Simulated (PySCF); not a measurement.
**CH₆Si: a look at the electrons**

Aim: take CH₆Si and analyse its density (charges, bond critical points, surface potential), pull one bond apart with RHF, UHF and CASSCF and see where an electron leaves and enters.

Program: PySCF 2.14.0. Level of theory: levels as typed in each script, gas phase, geometry from GFN2-xTB. These are calculated values, not measurements.

## Step 1: The starting structure

8 atoms, charge 0, spin multiplicity 1.

Bond lengths: C1–Si2 1.895 Å, C1–H3 1.087 Å, C1–H4 1.087 Å, C1–H5 1.087 Å, Si2–H6 1.465 Å, Si2–H7 1.465 Å, Si2–H8 1.465 Å. Angles: Si2–C1–H3 111.3°, Si2–C1–H4 111.3°, Si2–C1–H5 111.3°, H3–C1–H4 107.6°, H3–C1–H5 107.6°, H4–C1–H5 107.6°, C1–Si2–H6 109.5°, C1–Si2–H7 109.5°, C1–Si2–H8 109.5°, H6–Si2–H7 109.4°, H6–Si2–H8 109.4°, H7–Si2–H8 109.4°.

As a file:

```mol
CH6Si
  3D, bonds by distance, orders not assigned

  8  7  0  0  0  0  0  0  0  0999 V2000
   -1.2503   -0.0001    0.0000 C   0  0
    0.6452    0.0000    0.0000 Si  0  0
   -1.6452   -0.1097    1.0064 H   0  0
   -1.6452    0.9265   -0.4081 H   0  0
   -1.6453   -0.8166   -0.5983 H   0  0
    1.1352    0.1536   -1.3718 H   0  0
    1.1352    1.1112    0.8189 H   0  0
    1.1351   -1.2648    0.5529 H   0  0
  1  2  8  0
  1  3  8  0
  1  4  8  0
  1  5  8  0
  2  6  8  0
  2  7  8  0
  2  8  8  0
M  END
```

## Step 2: Density, bond paths and surface potential (HF/6-31+g*)

input.py

```python
import numpy as np
from pyscf import gto, scf, dft
from pyscf.scf import atom_ks, atom_hf
from scipy.linalg import block_diag

def solve(mol, dm0=None, hcore=None):
    mf = scf.UHF(mol) if mol.spin else scf.RHF(mol)
    mf = mf.density_fit(auxbasis='def2-universal-jkfit')
    mf.conv_tol, mf.max_cycle = 1e-8, 80
    if hcore is not None:
        mf.get_hcore = lambda *args: hcore
    mf.kernel(dm0)
    if not mf.converged:
        mf = mf.newton().run(mf.mo_coeff, mf.mo_occ, max_cycle=30)
    assert mf.converged, 'SCF not converged'
    return mf

mol = gto.M(atom='''
C     -1.25032    -0.00005     0.00000
Si     0.64515     0.00000     0.00000
H     -1.64523    -0.10967     1.00638
H     -1.64518     0.92654    -0.40813
H     -1.64525    -0.81657    -0.59826
H      1.13516     0.15357    -1.37176
H      1.13519     1.11118     0.81890
H      1.13510    -1.26479     0.55288
''', basis='6-31+g*', charge=0, spin=0, verbose=4)
mf = solve(mol)
mf.analyze()
# spherically averaged free atoms, for the promolecule
atm = scf.atom_hf.get_atm_nrhf(mol)
pro = block_diag(*[(atm[a[0]][2] * atm[a[0]][3]) @ atm[a[0]][2].T for a in mol._atom])
np.savez('result.npz', e=mf.e_tot, c=mf.mo_coeff, occ=mf.mo_occ, eps=mf.mo_energy, pro=pro, dip=mf.dip_moment(verbose=0), s2=mf.spin_square()[0])
```

Launch:

```sh
$ OMP_NUM_THREADS=1 python input.py
```

## Step 4: Stretching a bond (def2-svp)

input.py

```python
import numpy as np
from pyscf import gto, scf, mcscf

mol = gto.M(atom='''
C     -1.25032    -0.00005     0.00000
Si     0.64515     0.00000     0.00000
H     -1.64523    -0.10967     1.00638
H     -1.64518     0.92654    -0.40813
H     -1.64525    -0.81657    -0.59826
H      1.13516     0.15357    -1.37176
H      1.13519     1.11118     0.81890
H      1.13510    -1.26479     0.55288
''', basis='def2-svp', charge=0, spin=0, verbose=4)
# stretch the bond between atoms 1 and 2, from long to short, fragments rigid
a, b, move = 0, 1, [1, 5, 6, 7]
xyz = mol.atom_coords(unit='Angstrom')
u = xyz[b] - xyz[a]
r0 = np.linalg.norm(u)
rows, last, dm_u = [], None, None
for r in [5.24, 4.11, 3.37, 2.9, 2.52, 2.24, 2.06, 1.87, 1.72]:
    new = xyz.copy()
    new[move] += u / r0 * (r - r0)
    m = mol.set_geom_(new, unit='Angstrom', inplace=False)
    rhf = scf.RHF(m).density_fit(auxbasis='def2-universal-jkfit').run()
    uhf = scf.UHF(m).density_fit(auxbasis='def2-universal-jkfit').newton()
    if dm_u is None:
        c = rhf.mo_coeff
        h = m.nelectron // 2 - 1
        ca, cb = c.copy(), c.copy()
        ca[:, h], cb[:, h] = (c[:, h] + c[:, h + 1]) / 2**.5, (c[:, h] - c[:, h + 1]) / 2**.5
        dm_u = np.array([x[:, :h + 1] @ x[:, :h + 1].T for x in (ca, cb)])
    uhf.kernel(dm0=dm_u)
    for _ in range(3):
        c, _, stable, _ = uhf.stability(return_status=True)
        if stable:
            break
        uhf.kernel(c, uhf.mo_occ)
    dm_u = uhf.make_rdm1()
    mc = mcscf.CASSCF(rhf, 2, 2)
    mc.natorb = True
    mc.fix_spin_(ss=0)
    guess = mcscf.addons.make_natural_orbitals(uhf)[1] if last is None else mcscf.project_init_guess(mc, last.mo_coeff, last.mol)
    mc.kernel(guess)
    last = mc
    act = slice(mc.ncore, mc.ncore + mc.ncas)
    print('r %.3f  RHF %.6f  UHF %.6f  <S^2> %.3f  CASSCF %.6f  occupations' % (r, rhf.e_tot, uhf.e_tot, uhf.spin_square()[0], mc.e_tot), mc.mo_occ[act].round(4))
    rows.append((new, rhf.e_tot, uhf.e_tot, uhf.spin_square()[0], mc.e_tot, mc.mo_occ[act], mc.mo_coeff[:, act], dm_u[0] - dm_u[1], rhf.converged and uhf.converged and mc.converged))
    np.savez('result.npz', **{k: [row[i] for row in rows] for i, k in enumerate('xyz rhf uhf s2 cas occ c spin ok'.split())})
```

## Step 6: Removing and adding an electron (PBE0/def2-tzvp)

input.py

```python
import numpy as np
from pyscf import gto, scf, dft
from pyscf.scf import atom_ks, atom_hf
from scipy.linalg import block_diag

def solve(mol, dm0=None, hcore=None):
    mf = (dft.UKS if mol.spin else dft.RKS)(mol, xc='pbe0')
    mf.grids.level = 3
    mf = mf.density_fit(auxbasis='def2-universal-jkfit')
    mf.conv_tol, mf.max_cycle = 1e-8, 80
    if hcore is not None:
        mf.get_hcore = lambda *args: hcore
    mf.kernel(dm0)
    if not mf.converged:
        mf = mf.newton().run(mf.mo_coeff, mf.mo_occ, max_cycle=30)
    assert mf.converged, 'SCF not converged'
    return mf

mol = gto.M(atom='''
C     -1.25032    -0.00005     0.00000
Si     0.64515     0.00000     0.00000
H     -1.64523    -0.10967     1.00638
H     -1.64518     0.92654    -0.40813
H     -1.64525    -0.81657    -0.59826
H      1.13516     0.15357    -1.37176
H      1.13519     1.11118     0.81890
H      1.13510    -1.26479     0.55288
''', basis='def2-tzvp', charge=0, spin=0, verbose=4)
mf = solve(mol)
out = dict(e0=mf.e_tot, dm0=mf.make_rdm1(), c=mf.mo_coeff, occ=mf.mo_occ, eps=mf.mo_energy)
for name, dq, spin in [('cation', 1, 1), ('anion', -1, 1)]:
    ion = mol.copy().set(charge=mol.charge + dq, spin=spin).build()
    mi = solve(ion)
    if spin and dq > 0 and mol.nao < 130:
        c, _, stable, _ = mi.stability(return_status=True)
        if not stable:
            mi = solve(ion, mi.make_rdm1(c, mi.mo_occ))
    print(name, 'vertical energy change / eV', (mi.e_tot - mf.e_tot) * 27.211386)
    out.update({'e_' + name: mi.e_tot, 'dm_' + name: mi.make_rdm1(), 's2_' + name: mi.spin_square()[0], 'eps_' + name: mi.mo_energy, 'occ_' + name: mi.mo_occ})
# spherically averaged free atoms, for the promolecule
atm = atom_ks.get_atm_nrks(mol, xc='pbe0')
pro = block_diag(*[(atm[a[0]][2] * atm[a[0]][3]) @ atm[a[0]][2].T for a in mol._atom])
np.savez('result.npz', pro=pro, **out)
```

(Steps that only read results are left out.)

**Question.** What will these runs give? Wanted: dipole moment; HOMO, LUMO; vertical ionisation energy; vertical electron affinity.

The runs gave:

```
                                               quantity            value
                             dipole moment (HF/6-31+g*)           0.50 D
                                HOMO, LUMO (HF/6-31+g*)  -12.30, 1.63 eV
cost of the stretch to 5.2 Å, CASSCF and RHF (def2-svp)   3.7 and 7.7 eV
            vertical ionisation energy (PBE0/def2-tzvp)         11.46 eV
            vertical electron affinity (PBE0/def2-tzvp)         -2.12 eV
```

In words: At HF/6-31+g*: The highest Hirshfeld charge is on Si2 (+0.38 e), the lowest on C1 (−0.21 e). Against the measured dipole moment of CH6Si, 0.735 D (NIST CCCBDB Release 22 (SRD 101), experimental dipoles), the calculated 0.50 D is off by -0.23 D. The geometry is from GFN2-xTB, and vibration is left out. RHF rises too steeply at long distance, since it keeps both electrons in one orbital and so mixes in ionic fragments. The ionisation energy from two SCF runs, 11.46 eV, lies 2.3 eV above −ε(HOMO) = 9.12 eV of the same level, PBE0/def2-tzvp, since self-interaction lifts this functional's HOMO. The geometry was not optimised at these levels.

**Sources of the measured values.**

Methylsilane is a symmetric rotor whose threefold axis runs along the C–Si bond. A compilation of rotational spectroscopy gives the rotational constant B, perpendicular to that axis, as 10968.96 MHz [5]. The compiled C–Si bond length is 1.867 Å [4], and the compiled electric dipole moment of the gas-phase molecule is 0.735 D [1].

The gas-phase heat of formation from the elements is listed as −8.0 kcal/mol, a compiled experimental value [3]. For breaking one Si–H bond to give CH₃SiH₂ and H, a reference work lists an enthalpy of 374.9 kJ/mol at 298 K [6]; this is an older value, and later work puts it higher. Zero-point energy, only partly offset by thermal terms, places this enthalpy roughly 20 kJ/mol below the static bond energy.

Fragmentation on ionization was studied in the gas phase by electron impact with the retarding potential difference method. The compiled appearance energies are 11.45 ± 0.05 eV for CH₄Si⁺, formed with loss of H₂, 11.80 ± 0.05 eV for CH₅Si⁺, formed with loss of H, and 14.05 ± 0.05 eV for CH₃Si⁺, formed with loss of H₂ and H [2]. Among these three channels, loss of H₂ thus opens first, 0.35 eV below loss of a hydrogen atom. These energies are onsets of ion formation, not adiabatic reaction energies.

Sources

[1] a printed reference work, on gas-phase electric dipole moments of small molecules
[2] a printed reference work, on ionization and appearance potentials of silicon compounds
[3] a printed reference work, on calculated and experimental heats of formation of molecules
[4] a printed reference work, on pi bonding and geometry of small molecules
[5] a printed reference work, on rotational energy levels of symmetric rotor molecules
[6] a printed reference work, on bond dissociation energies of polyatomic molecules

From NIST CCCBDB Release 22 (SRD 101), experimental dipoles, for the gas of CH6Si: dipole moment 0.735 D.

Run times: 3 timed runs behind this (inputs of 8 atoms) needed 1.1 s to 1.9 min of wall time each, on one thread of Arm Neoverse V1. The hosts were shared with other jobs.
